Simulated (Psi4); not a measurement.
**TlF (SMILES [F][Tl]): CAM-B3LYP/def2-TZVPPD (core potential)**

Aim: the vertical singlet–triplet gap of TlF at CAM-B3LYP/def2-TZVPPD (core potential), from 2 runs. 

Program for the calculation: Psi4 1.11.

1 further run of the same task is left out (it didn't finish).

**What is known from experiment.**

The equilibrium bond length of the X ¹Σ⁺ ground state is 2.0844 Å, obtained from the spectroscopic Dunham coefficient Y₀₁ taken as an effective rotational constant [5]; a compiled value is 2.084 Å [4]. The compiled rotational constant B_e is 0.22315 cm⁻¹ [4]. In the excited B ³Π₁ state the bond is about 0.010 Å shorter, at 2.0740 ± 0.0005 Å, a value quoted from earlier work that fitted one potential to levels of both e and f parity [5]. Compiled harmonic wavenumbers for the ground state are 477.3 cm⁻¹ for the ²⁰⁵Tl species [6] and 477 cm⁻¹ [4].

The compiled gas-phase dipole moment is 4.23 ± 0.04 D [2]. For the B ³Π₁ state of ²⁰⁵Tl¹⁹F, a moment of 2.28 ± 0.07 D was inferred from Stark shifts of hyperfine levels, seen by laser-induced fluorescence in a cryogenic buffer-gas beam [1]. Fluorescence excitation of a molecular beam from an oven at 415–460 °C was strongest at 271.7 nm, where a broad-band laser drives many low-rotational Q-branch lines of the X (v=0) to B (v′=0) transition at once [5]. This marks a 0–0 band, not a vertical excitation energy. A compiled absorption wavelength of 224 nm [7] lies much higher in energy and probably belongs to another electronic transition.

Compiled dissociation energies are 441 kJ/mol for D₀ of the ²⁰⁵Tl species [6], 439 kJ/mol [8] and, from an older compilation, 4.4 eV [7], which is lower by roughly 15 kJ/mol. Relative to a static, scalar-relativistic well depth, D₀ is reduced by about 3 kJ/mol of zero-point energy and by roughly 60 kJ/mol through the spin–orbit lowering of the free thallium atom. The compiled standard enthalpy of formation of the gas is −182.4 kJ/mol [3].

Sources

[1] "Measurement of the molecular dipole moment and the hyperfine and $\Lambda$-doublet splittings of the $B^3\Pi_1$ state of thallium fluoride" (2020, arXiv:2007.16101)
[2] a printed reference work, on gas-phase electric dipole moments of inorganic molecules
[3] a printed reference work, on standard thermodynamic properties of inorganic and organic substances
[4] a printed reference work, on spectroscopic constants of diatomic molecules
[5] "On the Prospects for Laser Cooling of TlF" (2011, arXiv:1110.3748)
[6] a printed reference work, on Group 13 diatomic hydrides and halides
[7] a printed reference work, on molecular absorption spectrometry of diatomic metal halides
[8] a printed reference work, on melting points, boiling points and bond dissociation energies

This is context; the session makes no direct comparison.

## Step 1: The structure to begin with

TlF: 2 atoms, total charge 0, spin state singlet. As SMILES, `[F][Tl]`. Geometry: the measured bond length.

Bond lengths: F1–Tl2 2.084 Å.

## Step 2: The energy at CAM-B3LYP/def2-TZVPPD (core potential)

Input file ftl.in:

```
memory 1600 mb

molecule {
  0 1
  F      0.000000     0.000000     0.000000
  Tl     0.000000     0.000000     2.084438
  units angstrom
  symmetry c1
}

set basis def2-TZVPPD
set puream true
set e_convergence 1e-09
set d_convergence 1e-08
set scf_type pk
set dft_radial_points 99
set dft_spherical_points 590

E, wfn = energy("cam-b3lyp", return_wfn=True)
oeprop(wfn, "MAYER_INDICES", "MULLIKEN_CHARGES", "DIPOLE")
```

On the command line:

```bash
$ psi4 -n 1 ftl.in ftl.out
```

ftl.out:

```text
[...]
    !!!  WARNING: ECP capability is in beta. Please check occupations closely.  !!!
[...]
  Running in c1 symmetry.
[...]
  Nuclear repulsion =   47.981514833557057
[...]
  Multiplicity = 1
[...]
  Nalpha       = 15
  Nbeta        = 15
[...]
    Number of basis functions: 96
[...]
   @RKS iter   1:  -272.20954235797285   -1.12968e+00   7.39784e-03 DIIS/ADIIS
[...]
   @RKS iter  12:  -272.40387102663271   -3.69482e-12   2.67114e-09 DIIS
[...]
    Orbital Energies [Eh]
    ---------------------
    Doubly Occupied:
       1A    -24.640361     2A     -5.091957     3A     -3.067304
       4A     -3.067304     5A     -3.058064     6A     -1.128357
       7A     -0.715262     8A     -0.715262     9A     -0.707953
      10A     -0.707953    11A     -0.706482    12A     -0.478642
      13A     -0.389027    14A     -0.389027    15A     -0.342620
[...]
  @RKS Final Energy:  -272.40387102663271
   => Energetics <=
    Nuclear Repulsion Energy =             47.9815148335570569
    One-Electron Energy =                -537.9689858462379561
    Two-Electron Energy =                 236.0445055327189152
    DFT Exchange-Correlation Energy =     -18.4609055466707694
    Empirical Dispersion Energy =           0.0000000000000000
    VV10 Nonlocal Energy =                  0.0000000000000000
    Total Energy =                       -272.4038710266327143
[...]
 Multipole Moments:
 ------------------------------------------------------------------------------------
     Multipole            Electronic (a.u.)      Nuclear  (a.u.)        Total (a.u.)
 ------------------------------------------------------------------------------------
 L = 1.  Multiply by 2.5417464519 to convert [e a0] to [Debye]
 Dipole X            :          0.0000000            0.0000000            0.0000000
 Dipole Y            :          0.0000000            0.0000000            0.0000000
 Dipole Z            :         27.0694080          -25.4273878            1.6420202
 Magnitude           :                                                    1.6420202
[...]
  Mulliken Charges: (a.u.)
   Center  Symbol    Alpha    Beta     Spin     Total
       1     F     4.81822  4.81822  0.00000 -0.63644
       2    TL    10.18178 10.18178  0.00000  0.63644
   Total alpha = 15.00000, Total beta = 15.00000, Total charge = -0.00000
  Mayer Bond Indices:
[...]
```

Wall time 12 s (1 thread of Intel Xeon Platinum 8375C at 2.90GHz (Ice Lake), shared host); peak memory 0.72 GiB.

## Step 3: The triplet

Input file ftl.inp:

```
memory 1600 mb

molecule mol {
  0 3
  F      0.000000     0.000000     0.000000
  Tl     0.000000     0.000000     2.084438
  symmetry c1
}

set basis def2-TZVPPD
set reference uks
set puream true
set e_convergence 1e-09
set d_convergence 1e-08
set scf_type pk
set dft_radial_points 99
set dft_spherical_points 590
set maxiter 200

energy_value, wavefunction = energy('cam-b3lyp', return_wfn=True)
oeprop(wavefunction, 'MAYER_INDICES', 'MULLIKEN_CHARGES', 'DIPOLE', title='CAM-B3LYP')
```

On the command line:

```bash
$ psi4 -i ftl.inp -o ftl.out -n 1
```

ftl.out:

```text
[...]
    !!!  WARNING: ECP capability is in beta. Please check occupations closely.  !!!
[...]
  Running in c1 symmetry.
[...]
  Nuclear repulsion =   47.981514833557057
[...]
  Multiplicity = 3
[...]
  Nalpha       = 16
  Nbeta        = 14
[...]
    Number of basis functions: 96
[...]
   @UKS iter   1:  -272.06926909713957   -9.89405e-01   6.46844e-03 ADIIS/DIIS
[...]
   @UKS iter  14:  -272.23384625131712   -3.92220e-12   5.84598e-09 DIIS
[...]
   @S^2 Observed:                2.011323108E+00
[...]
    Orbital Energies [Eh]
    ---------------------
    Alpha Occupied:
       1A    -24.761614     2A     -5.126924     3A     -3.102461
       4A     -3.101054     5A     -3.092398     6A     -1.241370
       7A     -0.757541     8A     -0.750965     9A     -0.742158
      10A     -0.740844    11A     -0.739356    12A     -0.565285
      13A     -0.486400    14A     -0.485164    15A     -0.431108
      16A     -0.181670
    Alpha Virtual:
      17A     -0.048502    18A      0.001233    19A      0.022670
      20A      0.068686    21A      0.070732    22A      0.073318
      23A      0.074617    24A      0.079174    25A      0.095026
[...]
  @UKS Final Energy:  -272.23384625131712
   => Energetics <=
    Nuclear Repulsion Energy =             47.9815148335570569
    One-Electron Energy =                -536.3348206936607312
    Two-Electron Energy =                 234.5120401720922132
    DFT Exchange-Correlation Energy =     -18.3925805633056889
    Empirical Dispersion Energy =           0.0000000000000000
    VV10 Nonlocal Energy =                  0.0000000000000000
    Total Energy =                       -272.2338462513171180
[...]
 Multipole Moments:
 ------------------------------------------------------------------------------------
     Multipole            Electronic (a.u.)      Nuclear  (a.u.)        Total (a.u.)
 ------------------------------------------------------------------------------------
 L = 1.  Multiply by 2.5417464519 to convert [e a0] to [Debye]
 Dipole X            :         -0.0000004            0.0000000           -0.0000004
 Dipole Y            :          0.0000002            0.0000000            0.0000002
 Dipole Z            :         26.3534541          -25.4273878            0.9260663
 Magnitude           :                                                    0.9260663
[...]
  Mulliken Charges: (a.u.)
   Center  Symbol    Alpha    Beta     Spin     Total
       1     F     4.86460  4.47558  0.38902 -0.34018
       2    TL    11.13540  9.52442  1.61098  0.34018
   Total alpha = 16.00000, Total beta = 14.00000, Total charge = -0.00000
  Mayer Bond Indices:
  Total Bond Index:
  Irrep: 1 Size: 2 x 2
                 1                   2
[...]
```

It took 23 s on 1 thread of Intel Xeon Platinum 8375C at 2.90GHz (Ice Lake), shared host; peak memory 0.72 GiB.

## Step 4: Outcome

At CAM-B3LYP/def2-TZVPPD (core potential):

| quantity | value |
| --- | --- |
| singlet: total energy | -272.40387 Eh |
| singlet: dipole moment | 4.17 D |
| singlet: HOMO energy | -9.32 eV |
| singlet: LUMO energy | -0.87 eV |
| singlet: HOMO–LUMO gap | 8.45 eV |
| triplet: total energy | -272.23385 Eh |
| triplet: dipole moment | 2.35 D |
| triplet: HOMO energy (highest over α and β) | -4.94 eV |
| triplet: ⟨S²⟩ | 2.011 |
| vertical energy of the triplet above the singlet | 4.627 eV |

At this shape the triplet lies 4.63 eV (446 kJ/mol) above the singlet.
